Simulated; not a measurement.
# BaS: structure types compared, part 2 of 3

Which of 2 starting structures gives the lowest energy for BaS? Each is relaxed alike.

DFT PBE, scalar-relativistic, plane waves, PAW. Earlier steps stand in the parts before.

### 7 Coarse relaxation (candidate B)

input.yaml reads:

```yaml
crystal:
  lattice:
    - [3.7431687829, 0.0, 0.0]
    - [0.0, 3.7431687829, 0.0]
    - [0.0, 0.0, 4.9062247976]
  atoms:
    - { symbol: Ba, position: [0.5, 0.5, 0.5] }
    - { symbol: S, position: [0.0, 0.0, 0.0] }
basis:
  ecutwfc: 420
kpoints:
  mp_grid: { grid: [4, 4, 4] }
hamiltonian:
  xc: pbe
scf:
  occupations: { method: gaussian, width: 0.1 }
  lower_state_search: "off"
output:
  forces: true
  stress: true
  eigenvalues: true
relax:
  adjacent_minimum: "off"
  f_tol: 0.04
  max_steps: 70
  cell: { stress_tol: 0.4 }
```

The run is started by

```sh
$ dft run input.yaml --threads 1 --pin off --max-ram 2560MiB --backend cpu --events-out ev --progress --plain --runs-dir out
```

What it wrote:

```text
Warning: RAYON_NUM_THREADS=1 ignored (pool sized by the plan → 1); use --threads N
Engine: dft, aarch64-unknown-linux-gnu
Pseudopotentials: kind: paw
Pseudopotential: Ba, paw, valence charge 10, recommended cutoff 420 eV (normal), Ba.paw
Pseudopotential: S, paw, valence charge 6, recommended cutoff 420 eV (normal), S.paw
Functional definition: PBE
  parameter kappa = 0.804
  parameter beta = 0.06672455060314922
  exchange = pbe_x(kappa = kappa, mu = beta*pi^2/3)
  correlation = pbe_c(beta = beta)
Crystal: 2 atoms, lattice volume = 68.743 Å³
Basis set: ecut = 420 eV, 1329 PW (Γ), exchange–correlation on 54×54×72 points (8 copies of the dense FFT grid, shifted against one another)
Bands: 12, of which v1, the nominal top of the filled ones, is band 8 counted from 1 (7 counted from 0)
Symmetry: 16 space group operations
Space group: P4/mmm (ITA 123), of the structure as read, at distance tolerance 4.1e-5 Å
k-points: 18 of 64
Non-local potential: Ba, projectors of the file, l = 0: 3, l = 1: 2, l = 2: 2, l = 3: 2
Non-local potential: S, projectors of the file, l = 0: 2, l = 1: 2, l = 2: 2
PAW form: soft (Blöchl's): semilocal exchange-correlation on the pseudo side does not see the compensation charge
PAW one-centre angular grid: Ba, 194 points (default); XC on 64 Gauss nodes
PAW one-centre angular grid: S, 110 points (default); XC on 64 Gauss nodes
Initial density: superposition of atomic densities (neutral atoms: chi_scale 0, normalization atom), corrected by the library's trained network
Initial wavefunctions: pseudopotential atomic-orbital guess
Functional: x = pbe(κ = 0.804, μ = 0.2195149727645171), c = pbe(β = 0.06672455060314922)
SCF iter   1: F=—  HF=-6854.197437 eV  |F-HF|=—  |Δ(HF+E_count)|=         —  Δρ=2.67e-3  dr2=1.49e-2  ethr=1.77e-3  ⟨swp⟩=8.1  Hψ=1738  notcnv=0
preconditioner: auto → Kerker (q_TF=auto, 2.140 Å⁻¹)  [metal: Δε(μ)=0.131 eV  Ē_g=11.063 eV  σ=0.100 eV  W_gap=0.50  n_scr=14 (ndim 8)  ℏωp=16.8 eV  f_vac=0.000  D(μ)=0.51/eV (n_scr^D=0)]
SCF iter   2: F=—  HF=-6854.196553 eV  |F-HF|=—  |Δ(HF+E_count)|=   8.85e-4  Δρ=1.09e-3  dr2=1.82e-3  ethr=9.29e-5  ⟨swp⟩=1.6  Hψ=409  notcnv=0
SCF iter   3: F=—  HF=-6854.196636 eV  |F-HF|=—  |Δ(HF+E_count)|=   8.37e-5  Δρ=6.34e-4  dr2=5.56e-4  ethr=1.14e-5  ⟨swp⟩=1.2  Hψ=238  notcnv=0
SCF iter   4: F=—  HF=-6854.196737 eV  |F-HF|=—  |Δ(HF+E_count)|=   1.00e-4  Δρ=1.44e-4  dr2=2.03e-5  ethr=3.47e-6  ⟨swp⟩=2.6  Hψ=356  notcnv=0
SCF iter   5: F=—  HF=-6854.196855 eV  |F-HF|=—  |Δ(HF+E_count)|=   1.18e-4  Δρ=2.71e-5  dr2=6.67e-7  ethr=1.27e-7  ⟨swp⟩=2.3  Hψ=306  notcnv=0
SCF iter   6: F=-6854.196855 eV  HF=-6854.196855 eV  |F-HF|=6.15e-8  |Δ(HF+E_count)|=   6.09e-7  Δρ=7.49e-6  dr2=6.34e-8  ethr=6.25e-10  ⟨swp⟩=6.7  Hψ=1239  notcnv=0
SCF 1 converged in 6 iterations: F = -6854.196855 eV  dr2 = 6.34e-8
relax step   1: F+E_penalty+E_count = -6854.19685549 eV  Δ(F+E_penalty+E_count) = +0.000e0 eV  max|allowed force component| = 1.617e-29 eV/Å  Δτ_max = 0.0000 Å  P = -5.405 GPa  Ω = 68.743 Å³  (6 SCF iters, dr2 threshold 1.00e-7 eV, accepted)
Crystal: 2 atoms, lattice volume = 66.362 Å³
Basis set: ecut = 420 eV, 1279 PW (Γ), exchange–correlation on 54×54×72 points (8 copies of the dense FFT grid, shifted against one another)
Initial density: handed on by an earlier stage of this run
Initial wavefunctions: those handed on with the density
iter 1 solved again at ethr=3.19e-5 eV; its pass at ethr=3.10e-3 eV (dr2=5.11e-3 eV) is discarded
SCF iter   1: F=—  HF=-6854.642458 eV  |F-HF|=—  |Δ(HF+E_count)|=         —  Δρ=2.11e-3  dr2=5.40e-3  ethr=3.19e-5  ⟨swp⟩=2.0  Hψ=2220  notcnv=0
preconditioner: auto → none  [insulator: Δε(μ)=0.283 eV  Ē_g=11.275 eV  σ=0.100 eV  W_gap=0.95  n_scr=14 (ndim 8)  ℏωp=17.1 eV  f_vac=0.000  D(μ)=0.07/eV (n_scr^D=0)  ε∞_Penn≈3.3]
SCF iter   2: F=—  HF=-6854.642387 eV  |F-HF|=—  |Δ(HF+E_count)|=   7.15e-5  Δρ=1.20e-3  dr2=1.52e-3  ethr=3.19e-5  ⟨swp⟩=2.0  Hψ=291  notcnv=0
SCF iter   3: F=—  HF=-6854.642245 eV  |F-HF|=—  |Δ(HF+E_count)|=   1.42e-4  Δρ=5.71e-4  dr2=2.38e-4  ethr=9.51e-6  ⟨swp⟩=2.1  Hψ=282  notcnv=0
SCF iter   4: F=—  HF=-6854.642398 eV  |F-HF|=—  |Δ(HF+E_count)|=   1.53e-4  Δρ=1.81e-4  dr2=2.02e-5  ethr=1.49e-6  ⟨swp⟩=2.7  Hψ=343  notcnv=0
SCF iter   5: F=—  HF=-6854.642502 eV  |F-HF|=—  |Δ(HF+E_count)|=   1.04e-4  Δρ=2.37e-5  dr2=3.80e-7  ethr=1.26e-7  ⟨swp⟩=2.1  Hψ=336  notcnv=0
SCF iter   6: F=-6854.642503 eV  HF=-6854.642503 eV  |F-HF|=6.80e-9  |Δ(HF+E_count)|=   6.41e-7  Δρ=2.04e-6  dr2=2.88e-9  ethr=1.25e-9  ⟨swp⟩=7.9  Hψ=1419  notcnv=0
SCF 2 converged in 6 iterations: F = -6854.642503 eV  dr2 = 2.88e-9
relax step   2: F+E_penalty+E_count = -6854.64250259 eV  Δ(F+E_penalty+E_count) = -4.456e-1 eV  max|allowed force component| = 3.303e-30 eV/Å  Δτ_max = 0.0000 Å  P = -4.947 GPa  Ω = 66.362 Å³  energy of the carried Pulay correction = +2.047e-5 eV  (6 SCF iters, dr2 threshold 2.00e-7 eV, accepted)
Crystal: 2 atoms, lattice volume = 63.509 Å³
Basis set: ecut = 420 eV, 1247 PW (Γ), exchange–correlation on 54×54×72 points (8 copies of the dense FFT grid, shifted against one another)
iter 1 solved again at ethr=9.71e-6 eV; its pass at ethr=3.10e-3 eV (dr2=1.55e-3 eV) is discarded
SCF iter   1: F=—  HF=-6855.007815 eV  |F-HF|=—  |Δ(HF+E_count)|=         —  Δρ=1.64e-3  dr2=1.73e-3  ethr=9.71e-6  ⟨swp⟩=3.1  Hψ=2418  notcnv=0
preconditioner: auto → none  [insulator: Δε(μ)=0.744 eV  Ē_g=11.479 eV  σ=0.100 eV  W_gap=1.00  n_scr=6 (ndim 8)  ℏωp=17.4 eV  f_vac=0.000  D(μ)=0.00/eV (n_scr^D=0)  ε∞_Penn≈3.3]
SCF iter   2: F=—  HF=-6855.008131 eV  |F-HF|=—  |Δ(HF+E_count)|=   3.16e-4  Δρ=8.33e-4  dr2=3.80e-4  ethr=9.71e-6  ⟨swp⟩=2.8  Hψ=357  notcnv=0
SCF iter   3: F=—  HF=-6855.008430 eV  |F-HF|=—  |Δ(HF+E_count)|=   2.98e-4  Δρ=3.96e-4  dr2=1.74e-4  ethr=2.38e-6  ⟨swp⟩=2.1  Hψ=315  notcnv=0
SCF iter   4: F=—  HF=-6855.008489 eV  |F-HF|=—  |Δ(HF+E_count)|=   5.96e-5  Δρ=9.89e-5  dr2=4.34e-6  ethr=1.09e-6  ⟨swp⟩=2.0  Hψ=275  notcnv=0
SCF iter   5: F=-6855.008496 eV  HF=-6855.008496 eV  |F-HF|=5.32e-8  |Δ(HF+E_count)|=   6.47e-6  Δρ=1.07e-5  dr2=8.16e-8  ethr=1.25e-9  ⟨swp⟩=7.6  Hψ=1702  notcnv=0
SCF 3 converged in 5 iterations: F = -6855.008496 eV  dr2 = 8.16e-8
relax step   3: F+E_penalty+E_count = -6855.00849587 eV  Δ(F+E_penalty+E_count) = -3.660e-1 eV  max|allowed force component| = 3.353e-30 eV/Å  Δτ_max = 0.0000 Å  P = -3.990 GPa  Ω = 63.509 Å³  energy of the carried Pulay correction = +4.727e-5 eV  (5 SCF iters, dr2 threshold 2.00e-7 eV, accepted)
Crystal: 2 atoms, lattice volume = 60.419 Å³
Basis set: ecut = 420 eV, 1173 PW (Γ), exchange–correlation on 54×54×72 points (8 copies of the dense FFT grid, shifted against one another)
iter 1 solved again at ethr=1.04e-5 eV; its pass at ethr=3.10e-3 eV (dr2=1.67e-3 eV) is discarded
SCF iter   1: F=—  HF=-6855.270655 eV  |F-HF|=—  |Δ(HF+E_count)|=         —  Δρ=1.74e-3  dr2=1.89e-3  ethr=1.04e-5  ⟨swp⟩=3.2  Hψ=2414  notcnv=0
preconditioner: auto → none  [insulator: Δε(μ)=1.154 eV  Ē_g=11.687 eV  σ=0.100 eV  W_gap=1.00  n_scr=6 (ndim 8)  ℏωp=17.9 eV  f_vac=0.000  D(μ)=0.00/eV (n_scr^D=0)  ε∞_Penn≈3.3]
SCF iter   2: F=—  HF=-6855.270928 eV  |F-HF|=—  |Δ(HF+E_count)|=   2.73e-4  Δρ=8.99e-4  dr2=4.10e-4  ethr=1.04e-5  ⟨swp⟩=2.8  Hψ=349  notcnv=0
SCF iter   3: F=—  HF=-6855.271133 eV  |F-HF|=—  |Δ(HF+E_count)|=   2.05e-4  Δρ=3.90e-4  dr2=8.65e-5  ethr=2.56e-6  ⟨swp⟩=2.2  Hψ=306  notcnv=0
SCF iter   4: F=—  HF=-6855.271279 eV  |F-HF|=—  |Δ(HF+E_count)|=   1.45e-4  Δρ=7.90e-5  dr2=2.57e-6  ethr=5.41e-7  ⟨swp⟩=2.1  Hψ=334  notcnv=0
SCF iter   5: F=-6855.271282 eV  HF=-6855.271282 eV  |F-HF|=1.96e-8  |Δ(HF+E_count)|=   3.91e-6  Δρ=5.98e-6  dr2=2.73e-8  ethr=1.25e-9  ⟨swp⟩=7.7  Hψ=1754  notcnv=0
SCF 4 converged in 5 iterations: F = -6855.271282 eV  dr2 = 2.73e-8
relax step   4: F+E_penalty+E_count = -6855.27128248 eV  Δ(F+E_penalty+E_count) = -2.628e-1 eV  max|allowed force component| = 1.171e-30 eV/Å  Δτ_max = 0.0000 Å  P = -2.495 GPa  Ω = 60.419 Å³  energy of the carried Pulay correction = +7.833e-5 eV  (5 SCF iters, dr2 threshold 2.00e-7 eV, accepted)
Crystal: 2 atoms, lattice volume = 57.396 Å³
Basis set: ecut = 420 eV, 1117 PW (Γ), exchange–correlation on 54×54×72 points (8 copies of the dense FFT grid, shifted against one another)
iter 1 solved again at ethr=1.04e-5 eV; its pass at ethr=3.10e-3 eV (dr2=1.67e-3 eV) is discarded
SCF iter   1: F=—  HF=-6855.410281 eV  |F-HF|=—  |Δ(HF+E_count)|=         —  Δρ=1.90e-3  dr2=1.94e-3  ethr=1.04e-5  ⟨swp⟩=3.0  Hψ=2411  notcnv=0
preconditioner: auto → none  [insulator: Δε(μ)=1.418 eV  Ē_g=11.873 eV  σ=0.100 eV  W_gap=1.00  n_scr=6 (ndim 8)  ℏωp=18.3 eV  f_vac=0.000  D(μ)=0.00/eV (n_scr^D=0)  ε∞_Penn≈3.4]
SCF iter   2: F=—  HF=-6855.410413 eV  |F-HF|=—  |Δ(HF+E_count)|=   1.33e-4  Δρ=9.28e-4  dr2=3.68e-4  ethr=1.04e-5  ⟨swp⟩=2.7  Hψ=349  notcnv=0
SCF iter   3: F=—  HF=-6855.410613 eV  |F-HF|=—  |Δ(HF+E_count)|=   2.00e-4  Δρ=3.74e-4  dr2=8.94e-5  ethr=2.30e-6  ⟨swp⟩=2.2  Hψ=322  notcnv=0
SCF iter   4: F=—  HF=-6855.410725 eV  |F-HF|=—  |Δ(HF+E_count)|=   1.12e-4  Δρ=9.56e-5  dr2=3.36e-6  ethr=5.59e-7  ⟨swp⟩=2.2  Hψ=334  notcnv=0
SCF iter   5: F=-6855.410730 eV  HF=-6855.410730 eV  |F-HF|=4.49e-8  |Δ(HF+E_count)|=   4.56e-6  Δρ=7.61e-6  dr2=3.06e-8  ethr=1.25e-9  ⟨swp⟩=7.4  Hψ=1727  notcnv=0
SCF 5 converged in 5 iterations: F = -6855.410730 eV  dr2 = 3.06e-8
relax step   5: F+E_penalty+E_count = -6855.41072993 eV  Δ(F+E_penalty+E_count) = -1.394e-1 eV  max|allowed force component| = 3.747e-30 eV/Å  Δτ_max = 0.0000 Å  P = -0.501 GPa  Ω = 57.396 Å³  energy of the carried Pulay correction = +1.104e-4 eV  (5 SCF iters, dr2 threshold 2.00e-7 eV, accepted)
Crystal: 2 atoms, lattice volume = 56.603 Å³
Basis set: ecut = 420 eV, 1125 PW (Γ), exchange–correlation on 54×54×72 points (8 copies of the dense FFT grid, shifted against one another)
iter 1 solved again at ethr=3.75e-6 eV; its pass at ethr=3.10e-3 eV (dr2=6.01e-4 eV) is discarded
SCF iter   1: F=—  HF=-6855.427496 eV  |F-HF|=—  |Δ(HF+E_count)|=         —  Δρ=1.16e-3  dr2=7.36e-4  ethr=3.75e-6  ⟨swp⟩=3.4  Hψ=2366  notcnv=0
preconditioner: auto → none  [insulator: Δε(μ)=1.525 eV  Ē_g=11.923 eV  σ=0.100 eV  W_gap=1.00  n_scr=6 (ndim 8)  ℏωp=18.5 eV  f_vac=0.000  D(μ)=0.00/eV (n_scr^D=0)  ε∞_Penn≈3.4]
SCF iter   2: F=—  HF=-6855.427430 eV  |F-HF|=—  |Δ(HF+E_count)|=   6.59e-5  Δρ=5.10e-4  dr2=1.07e-4  ethr=3.75e-6  ⟨swp⟩=2.4  Hψ=352  notcnv=0
SCF iter   3: F=—  HF=-6855.427567 eV  |F-HF|=—  |Δ(HF+E_count)|=   1.37e-4  Δρ=1.56e-4  dr2=1.71e-5  ethr=6.69e-7  ⟨swp⟩=2.1  Hψ=339  notcnv=0
SCF iter   4: F=—  HF=-6855.427568 eV  |F-HF|=—  |Δ(HF+E_count)|=   2.15e-7  Δρ=6.09e-5  dr2=1.51e-6  ethr=1.07e-7  ⟨swp⟩=2.3  Hψ=347  notcnv=0
SCF iter   5: F=-6855.427569 eV  HF=-6855.427569 eV  |F-HF|=6.17e-8  |Δ(HF+E_count)|=   1.28e-6  Δρ=1.15e-5  dr2=5.21e-8  ethr=1.25e-9  ⟨swp⟩=8.8  Hψ=1669  notcnv=0
SCF 6 converged in 5 iterations: F = -6855.427569 eV  dr2 = 5.21e-8
relax step   6: F+E_penalty+E_count = -6855.42756906 eV  Δ(F+E_penalty+E_count) = -1.684e-2 eV  max|allowed force component| = 8.073e-31 eV/Å  Δτ_max = 0.0000 Å  P = +0.123 GPa  Ω = 56.603 Å³  energy of the carried Pulay correction = +1.180e-4 eV  (5 SCF iters, dr2 threshold 2.00e-7 eV, accepted)
Crystal: 2 atoms, lattice volume = 56.790 Å³
Basis set: ecut = 420 eV, 1141 PW (Γ), exchange–correlation on 54×54×72 points (8 copies of the dense FFT grid, shifted against one another)
iter 1 solved again at ethr=4.58e-8 eV; its pass at ethr=3.10e-3 eV (dr2=7.33e-6 eV) is discarded
SCF iter   1: F=—  HF=-6855.427737 eV  |F-HF|=—  |Δ(HF+E_count)|=         —  Δρ=1.28e-4  dr2=1.09e-5  ethr=4.58e-8  ⟨swp⟩=3.8  Hψ=2230  notcnv=0
preconditioner: auto → none  [insulator: Δε(μ)=1.563 eV  Ē_g=11.918 eV  σ=0.100 eV  W_gap=1.00  n_scr=6 (ndim 8)  ℏωp=18.4 eV  f_vac=0.000  D(μ)=0.00/eV (n_scr^D=0)  ε∞_Penn≈3.4]
SCF iter   2: F=—  HF=-6855.427823 eV  |F-HF|=—  |Δ(HF+E_count)|=   8.51e-5  Δρ=5.73e-5  dr2=1.61e-6  ethr=4.58e-8  ⟨swp⟩=2.7  Hψ=358  notcnv=0
SCF iter   3: F=—  HF=-6855.427823 eV  |F-HF|=—  |Δ(HF+E_count)|=   2.75e-7  Δρ=2.26e-5  dr2=3.78e-7  ethr=1.01e-8  ⟨swp⟩=2.6  Hψ=354  notcnv=0
SCF iter   4: F=-6855.427823 eV  HF=-6855.427823 eV  |F-HF|=1.72e-8  |Δ(HF+E_count)|=  2.55e-10  Δρ=7.09e-6  dr2=1.62e-8  ethr=1.25e-9  ⟨swp⟩=8.8  Hψ=1575  notcnv=0
SCF 7 converged in 4 iterations: F = -6855.427823 eV  dr2 = 1.62e-8
relax step   7: F+E_penalty+E_count = -6855.42782283 eV  Δ(F+E_penalty+E_count) = -2.538e-4 eV  max|allowed force component| = 8.505e-31 eV/Å  Δτ_max = 0.0000 Å  P = -0.027 GPa  Ω = 56.790 Å³  energy of the carried Pulay correction = +1.159e-4 eV  (4 SCF iters, dr2 threshold 2.00e-7 eV, accepted)
Basis set: ecut = 420 eV, 1141 PW (Γ), exchange–correlation on 54×54×54 points (8 copies of the dense FFT grid, shifted against one another)
Initial wavefunctions: pseudopotential atomic-orbital guess (no wavefunctions were taken with the density)
iter 1 solved again at ethr=4.59e-6 eV; its pass at ethr=3.10e-3 eV (dr2=7.34e-4 eV) is discarded
SCF iter   1: F=—  HF=-6855.427585 eV  |F-HF|=—  |Δ(HF+E_count)|=         —  Δρ=5.22e-5  dr2=1.39e-7  ethr=4.59e-6  ⟨swp⟩=2.1  Hψ=2155  notcnv=0
eigensolver tolerance schedule: the retry pair's looser diagonalisation over-reported the residual by 5277.60 of it (diagonalisation noise at an unbounded share of the residual, at the tolerance the schedule requests for it); recorded, not acted on — ethr = c·dr2/N_el stays at c = 1.0e-1
preconditioner: auto → none  [insulator: Δε(μ)=1.562 eV  Ē_g=11.918 eV  σ=0.100 eV  W_gap=1.00  n_scr=6 (ndim 8)  ℏωp=18.4 eV  f_vac=0.000  D(μ)=0.00/eV (n_scr^D=0)  ε∞_Penn≈3.4]
SCF iter   2: F=—  HF=-6855.427714 eV  |F-HF|=—  |Δ(HF+E_count)|=   1.29e-4  Δρ=2.65e-5  dr2=4.68e-8  ethr=8.69e-10  ⟨swp⟩=2.9  Hψ=399  notcnv=0
SCF iter   3: F=—  HF=-6855.427714 eV  |F-HF|=—  |Δ(HF+E_count)|=   3.57e-7  Δρ=7.05e-6  dr2=4.43e-8  ethr=2.92e-10  ⟨swp⟩=2.0  Hψ=360  notcnv=0
SCF iter   4: F=-6855.427714 eV  HF=-6855.427714 eV  |F-HF|=4.97e-10  |Δ(HF+E_count)|=   6.04e-9  Δρ=1.15e-6  dr2=9.40e-10  ethr=8.00e-12  ⟨swp⟩=4.6  Hψ=994  notcnv=0
SCF 8 converged in 4 iterations: F = -6855.427714 eV  dr2 = 9.40e-10
relax step   8: F+E_penalty+E_count = -6855.42771386 eV  Δ(F+E_penalty+E_count) = +1.090e-4 eV  max|allowed force component| = 2.367e-30 eV/Å  Δτ_max = 0.0000 Å  P = -0.027 GPa  Ω = 56.790 Å³  stress off target by 3.17e-2 GPa  SCF on the basis re-selected at this cell (its energy is not comparable with the rows above)  (4 SCF iters)
basis re-selected at this cell: Δ(F+E_penalty+E_count) = +1.090e-4 eV, ΔP = +0.000 GPa vs the last step (what re-selecting the basis moved, of the pressure what is left beyond the Pulay correction that the steps carried, after the strain that the cell walked since its last selection, with what the two solves' SCF thresholds leave and, on support functions, any second-order correction that the steps lacked; it is no measure of the basis error at this ecutwfc). The dense FFT grid was sized anew with the basis: this SCF ran on 27×27×27 points, the steps before it on 27×27×36, so part of this shift can come from that change (see relax.cell in the input reference). This SCF's stress stands 3.17e-2 GPa from its target on what of the cell is left free (relax.cell.stress_tol is 4.00e-1 GPa) and its largest allowed force component is 2.37e-30 eV/Å (relax.f_tol is 4.00e-2 eV/Å): within both
SCF converged after 4 iterations
Free energy (F): -6855.427714 eV
Harris-Foulkes:  -6855.427714 eV  (|F-HF|=4.97e-10)
Internal energy: -6855.427714 eV  (E = F + TS)
E sigma→0 (E₀):  -6855.427714 eV
Fermi energy:    8.745222 eV
--- Per-component energies (eV) ---
  E_band       = -27.955314
  E_kinetic    = 276.359677
  E_local      = -318.397760  (includes V_loc(G=0)·N_el)
  E_nonlocal   = 85.125888
  E_hartree    = 97.426722
  E_xc         = -266.808568
  E_vxc        = -225.214721  (∫ρ·V_xc dr)
  E_paw        = -5826.094242  (= ΣΔE_a)
  E_vpaw       = -40.681913  (= ΣTr[D̂ρ^β])
  E_aug_tail   = -0.000000  (compensation charges beyond the density's cutoff)
  E_ewald      = -903.039431
  E_smearing   = -0.000000  (= −TS)
  E_closure    = -0.000000  (closes the sum)
  Σ components = -6855.427714   (vs F -6855.427714, Δ=0.00e0)
--- Forces (eV/Å), atoms counted from 1 ---
  atom   1  Ba    -0.00000000    -0.00000000     0.00000000
  atom   2  S      0.00000000     0.00000000     0.00000000
  max |Σ_I F_I| component: 4.73e-30 eV/Å
--- Stress (GPa, compression-positive) ---
       -0.024469       0.000000      -0.000000
        0.000000      -0.024469      -0.000000
       -0.000000      -0.000000      -0.031671
  P = ⅓ Tr σ = -0.0269 GPa (-0.269 kbar)
--- Band table (eV; the first three rows and the last of 18) ---
  k-point 0: bands = ["-19.0551", "-3.8649", "-3.8647", "-3.8647", "-3.0092", "7.8834", "7.8839", "7.8839", "9.5248", "9.5249", "11.8527", "14.5854"]
  k-point 1: bands = ["-19.0113", "-4.7466", "-3.8053", "-3.8053", "-2.2745", "6.2357", "7.6020", "7.6020", "9.9336", "11.4354", "13.5858", "14.4783"]
  k-point 2: bands = ["-18.9666", "-5.2951", "-3.7443", "-3.7443", "-1.8154", "5.1621", "7.3182", "7.3182", "10.5435", "13.5423", "14.1040", "15.0446"]
  k-point 17: bands = ["-18.8072", "-4.4792", "-4.4792", "-4.4788", "-2.2346", "5.2989", "5.2990", "5.2990", "15.3393", "15.3399", "15.3399", "15.3737"]
--- Relaxed structure (7 steps of the walk, 7 accepted, 1 SCFs on fresh bases) ---
  F+E_penalty+E_count = -6855.42771386 eV   max|allowed force component| = 2.367e-30 eV/Å   (the final SCF, on the basis selected at the relaxed cell)
  cell:  # Å, volume = 56.7897 Å³
    - [3.843679924046176, -1.9138169953952227e-33, 8.689169117024286e-34]
    - [-1.7378338234048572e-33, 3.843679924046176, -2.2547843911265556e-33]
    - [2.0615564395650085e-33, -2.9553781126631237e-33, 3.8439270311769755]
  atoms:
    - { symbol: Ba, position: [0.5, 0.5, 0.5] }
    - { symbol: S, position: [4.999472679560109e-35, 2.49722404195113e-35, 1.2650480620818257e-36] }
```

Wall time 8.8 s (1 thread of Arm Neoverse V2, shared host); peak memory 0.31 GiB.

Step by step:

| step | energy from step 1 (eV/cell) | largest force component (eV/Å) | pressure (GPa) | volume (Å³) |
| --- | --- | --- | --- | --- |
| 1 | 0.0000 | 0.0000 | -5.41 | 68.74 |
| 2 | -0.4456 | 0.0000 | -4.95 | 66.36 |
| 3 | -0.8116 | 0.0000 | -3.99 | 63.51 |
| 4 | -1.0744 | 0.0000 | -2.49 | 60.42 |
| 5 | -1.2139 | 0.0000 | -0.50 | 57.40 |
| 6 | -1.2307 | 0.0000 | 0.12 | 56.60 |
| 7 | -1.2310 | 0.0000 | -0.03 | 56.79 |
| 8 | -1.2309 | 0.0000 | -0.03 | 56.79 |

Step 1 is the start. Step 8 repeats the geometry before it on a plane-wave basis chosen anew for that cell, so its energy need not be comparable with the rows above.

|  | before | after | change |
| --- | --- | --- | --- |
| a (Å) | 3.743 | 3.844 | +2.7 % |
| b (Å) | 3.743 | 3.844 | +2.7 % |
| c (Å) | 4.906 | 3.844 | -21.7 % |
| volume (Å³/atom) | 34.37 | 28.39 | -17.4 % |
| shortest distance (Å) | 3.609 | 3.329 | -7.8 % |
| space group (0.01 Å) | P4/mmm | Pm-3m | changed |

(Part 2 of 3 ends here.)
